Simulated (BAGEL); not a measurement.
**A workflow on SF2 (sulfur difluoride)**

We compute a single-point energy (HF/6-31G*), then a single-point energy (NEVPT2(2,2)/6-31G*), then a single-point energy (CASPT2(2,2)/6-31G*) of SF2 (sulfur difluoride). 

The results are computed with BAGEL 1.2.2.

1 further run of the same task is left out (it didn't finish).

**Experimental background.**

Sulfur difluoride (SF$_2$), free molecule

Sulfur difluoride is a bent triatomic molecule with a singlet ground state, $\tilde{X}\,^1A_1$ [5]. The data below refer to the gas, except for one set of vibrational frequencies measured in a matrix.

Microwave spectroscopy gives an S–F bond length of $1.5921$ Å and an F–S–F angle of $98.20^\circ$, as compiled in a reference work [2]. A second compilation lists $158.8$ pm and $98^\circ$ [1]. The two lengths differ by about $0.4$ pm, while the angles agree to the nearest degree.

The electric dipole moment is tabulated as $3.50 \times 10^{-30}$ C m [3] and as $1.05$ D [4], which are the same value to the precision quoted.

For the vibrational fundamentals of the ground state, a compilation of gas-phase spectroscopy gives $840$ cm$^{-1}$ for the symmetric stretch $\nu_1$, $357$ cm$^{-1}$ for the bend $\nu_2$ and $809$ cm$^{-1}$ for the antisymmetric stretch $\nu_3$ [7]. Later high-resolution work on the gas places $\nu_3$ a few wavenumbers higher. Compiled values for the matrix-isolated molecule are $825.4$, $357.5$ and $799.2$ cm$^{-1}$ in the same order [6]. The matrix values of the two stretches are thus lower by about $15$ and $10$ cm$^{-1}$, whereas the bend is almost unchanged. Anharmonicity puts the observed stretching fundamentals below the corresponding harmonic frequencies, by roughly $10$ cm$^{-1}$.

Three $5p$ Rydberg states have been observed by mass-selective (3+1) resonance-enhanced multiphoton ionization of $^{32}$SF$_2$, made by a pulsed discharge through SF$_6$ and argon in a molecular beam [5]. Their 0–0 band origins, given as three-photon energies above the vibrationless level of the ground state, are $71837$ cm$^{-1}$ for $\tilde{K}(5p_1)$, $72134$ cm$^{-1}$ for $\tilde{L}(5p_2)$ and $72336$ cm$^{-1}$ for $\tilde{M}(5p_3)$ [5]. These are energies between vibrational levels, and neither vertical excitation energies nor maxima of one-photon absorption. The symmetric S–F stretch, read from the band intervals of each progression, is $915$ cm$^{-1}$ in $\tilde{K}$, $912$ cm$^{-1}$ in $\tilde{L}$ and $926$ cm$^{-1}$ in $\tilde{M}$ [5]. These three frequencies describe the excited states and are to be compared with calculations on those states, not on the ground state.

Sources

[1] a printed reference work, on bonding and geometry of period 3 fluorides
[2] a printed reference work, on gas-phase molecular structures of inorganic molecules
[3] a printed reference work, on dipole and quadrupole moments of gas molecules
[4] a printed reference work, on electric dipole moments of small molecules
[5] "Observation of the 5p Rydberg states of sulfur difluoride radical by resonance-enhanced multiphoton ionization spectroscopy" (2008, arXiv:0808.1200)
[6] a printed reference work, on vibrational frequencies of triatomic metal halide molecules
[7] a printed reference work, on vibrational frequencies of triatomic metal halides

This is context; the session makes no direct comparison.

### Step 1. The system as given

SF2: 3 atoms, total charge 0, spin state singlet. As SMILES, `FSF`. The F1–S2 distance was set to 3.022 Å, away from the relaxed value. At this shape a bond of the SMILES string is far longer than usual.

Bond lengths: S2–F3 1.590 Å.

### Step 2. A single-point energy at HF/6-31G(d) (density fitting with svp-jkfit, spherical functions) (run 1)

input.json reads:

```json
{ "bagel" : [

{
  "title" : "molecule",
  "basis" : "6-31gs.json",
  "df_basis" : "svp-jkfit",
  "angstrom" : true,
  "geometry" : [
    { "atom" : "F", "xyz" : [    1.378061,    2.007382,    0.977988 ] },
    { "atom" : "S", "xyz" : [   -0.601990,    0.126530,   -0.315250 ] },
    { "atom" : "F", "xyz" : [    0.161840,   -1.242970,   -0.050150 ] }
  ]
},
{
  "title" : "hf"
},
{
  "title" : "print",
  "file" : "orbitals.molden",
  "orbitals" : true
}

]}
```

The basis set 6-31G* is read from a file made from the Basis Set Exchange's data (not shown).

Command:

```bash
BAGEL_NUM_THREADS=1 BAGEL input.json > input.out
```

Output:

```text
* using 1 threads per process

  ===============================================================
  ===============================================================

  *** Geometry ***

  { "atom" : "F", "xyz" : [      2.604158,      3.793402,      1.848129 ] },
  { "atom" : "S", "xyz" : [     -1.137596,      0.239107,     -0.595736 ] },
  { "atom" : "F", "xyz" : [      0.305833,     -2.348873,     -0.094770 ] },

  Number of auxiliary basis functions:      282

  Since a DF basis is specified, we compute 2- and 3-index integrals:
    o Being stored without compression. Storage requirement is 0.005 GB

  Number of basis functions:       46
  Number of electrons      :       34

    * METHOD: MOLECULE                             0.06

  *** RHF ***

  === Nuclear Repulsion ===
    84.9749534522

      * DIIS with orbital gradients will be used.

  === RHF iteration (6-31gs.json) ===
      0       -595.72238445          0.03605044           0.01
      1       -592.35853188          0.10972798           0.01
      2       -595.98105783          0.01569691           0.01
      3       -596.05361271          0.00633126           0.01
      4       -596.06879242          0.00440300           0.01
      5       -596.07490074          0.00217151           0.01
[... 16 lines of this table left out ...]
     22       -596.07699945          0.00000002           0.01
     23       -596.07699945          0.00000001           0.01
    * SCF iteration converged.

    * Permanent dipole moment:
           (    1.738982,     1.170622,     1.082087) a.u.

    * METHOD: HF                                   0.37

    * METHOD: PRINT                                0.01

  ===============================================================
```

It took 0.57 s on 1 thread of Arm Neoverse V1, shared host; peak memory 0.14 GiB.

### Step 3. A single-point energy at NEVPT2(2,2)/6-31G(d) (density fitting with svp-jkfit, spherical functions) (run 2)

Changes to input.json since step 2:

```diff
@@ -6,3 +6,3 @@
   "df_basis" : "svp-jkfit",
-  "angstrom" : true,
+  "angstrom" : "true",
   "geometry" : [
@@ -17,5 +17,15 @@
 {
+  "title" : "nevpt2",
+  "nstate" : 1,
+  "nact" : 2,
+  "nclosed" : 16,
+  "active" : [17, 18],
+  "maxiter" : 200,
+  "natocc" : "true",
+  "ncore" : 7
+},
+{
   "title" : "print",
   "file" : "orbitals.molden",
-  "orbitals" : true
+  "orbitals" : "true"
 }
```

The basis set 6-31G* is read from a file made from the Basis Set Exchange's data (not shown).

Command:

```bash
BAGEL_NUM_THREADS=1 BAGEL input.json > input.out
```

Output:

```text
* using 1 threads per process

  ===============================================================
  ===============================================================

  *** Geometry ***

  { "atom" : "F", "xyz" : [      2.604158,      3.793402,      1.848129 ] },
  { "atom" : "S", "xyz" : [     -1.137596,      0.239107,     -0.595736 ] },
  { "atom" : "F", "xyz" : [      0.305833,     -2.348873,     -0.094770 ] },

  Number of auxiliary basis functions:      282

[... 21 lines left out ...]
    * SCF iteration converged.
[... 1 line left out ...]
    * Permanent dipole moment:
[... 28 lines left out ...]
    * Second-order optimization converged. *
[... 9 lines left out ...]
     * ci vector, state   0, <S^2> = 0.0000
       2.     0.7861512534
       .2    -0.6180341470

  === DF-NEVPT2 calculation ===

    * 3-index integral transformation done
    * assembly done

      NEVPT2 correlation energy:   -0.4030943850      0.03

          (+0)     -0.3073143964
          (+0)'    -0.0164978755
          (+1)     -0.0254416343
          (+1)'    -0.0000000000
          (+2)     -0.0001863977
          (-1)     -0.0534795761
          (-1)'     0.0000000000
          (-2)     -0.0001745050

      NEVPT2 total energy:       -596.6439850198

    * METHOD: NEVPT2                               0.91

    * METHOD: PRINT                                0.01

  ===============================================================
```

Wall time 1.5 s (1 thread of Arm Neoverse V1, shared host); peak memory 0.14 GiB.

### Step 4. The energy at CASPT2(2,2)/6-31G(d) (density fitting with svp-jkfit, spherical functions) (run 3)

input.json reads:

```json
{ "bagel" : [

{
  "title" : "molecule",
  "basis" : "6-31gs.json",
  "df_basis" : "svp-jkfit",
  "angstrom" : "true",
  "geometry" : [
    { "atom" : "F", "xyz" : [       1.378061,       2.007382,       0.977988 ] },
    { "atom" : "S", "xyz" : [      -0.601990,       0.126530,      -0.315250 ] },
    { "atom" : "F", "xyz" : [       0.161840,      -1.242970,      -0.050150 ] }
  ]
},

{
  "title" : "hf"
},

{
  "title" : "casscf",
  "nstate" : 1,
  "nact" : 2,
  "nclosed" : 16,
  "active" : [17, 18],
  "maxiter" : 200,
  "natocc" : "true"
},

{
  "title" : "print",
  "file" : "orbitals.molden",
  "orbitals" : "true"
},

{
  "title" : "smith",
  "method" : "caspt2",
  "ms" : "true",
  "xms" : "true",
  "sssr" : "true",
  "shift" : 0.2,
  "shift_imag" : "true",
  "ncore" : 7
}

]}
```

The basis set 6-31G* is read from a file made from the Basis Set Exchange's data (not shown).

Command:

```bash
BAGEL_NUM_THREADS=1 BAGEL input.json > input.out
```

Output:

```text
* using 1 threads per process

  ===============================================================
  ===============================================================

  *** Geometry ***

  { "atom" : "F", "xyz" : [      2.604158,      3.793402,      1.848129 ] },
  { "atom" : "S", "xyz" : [     -1.137596,      0.239107,     -0.595736 ] },
  { "atom" : "F", "xyz" : [      0.305833,     -2.348873,     -0.094770 ] },

  Number of auxiliary basis functions:      282

[... 23 lines left out ...]
    * Permanent dipole moment:
[... 37 lines left out ...]
     * ci vector, state   0, <S^2> = 0.0000
[... 21 lines left out ...]
       #      aibj      arbs      arbi      airj      risj      airs      arst      rist         Etot      error   time
[... 7 lines left out ...]
      ------------------------------------------------------------------------------------------------------------------

    * CASPT2 energy : state  0     -596.6525342471
        w/o shift correction       -596.6509789281
        reference weight              0.8979098612

    * METHOD: SMITH                                0.11

  ===============================================================
```

Wall time 1.5 s (1 thread of Arm Neoverse V1, shared host); peak memory 0.14 GiB.

### Step 5. What came out

```
                               quantity          value
         run 1, HF/6-31G*: total energy  -596.07700 Eh
        run 1, HF/6-31G*: dipole moment         6.00 D
          run 1, HF/6-31G*: HOMO energy      -10.91 eV
          run 1, HF/6-31G*: LUMO energy       -4.02 eV
        run 1, HF/6-31G*: HOMO–LUMO gap        6.89 eV
run 2, NEVPT2(2,2)/6-31G*: total energy  -596.64399 Eh
run 3, CASPT2(2,2)/6-31G*: total energy  -596.65253 Eh
```

In words: One bond (run 1, HF/6-31G*) is far stretched, which a spin-restricted single reference describes badly; a broken-symmetry solution may lie lower.
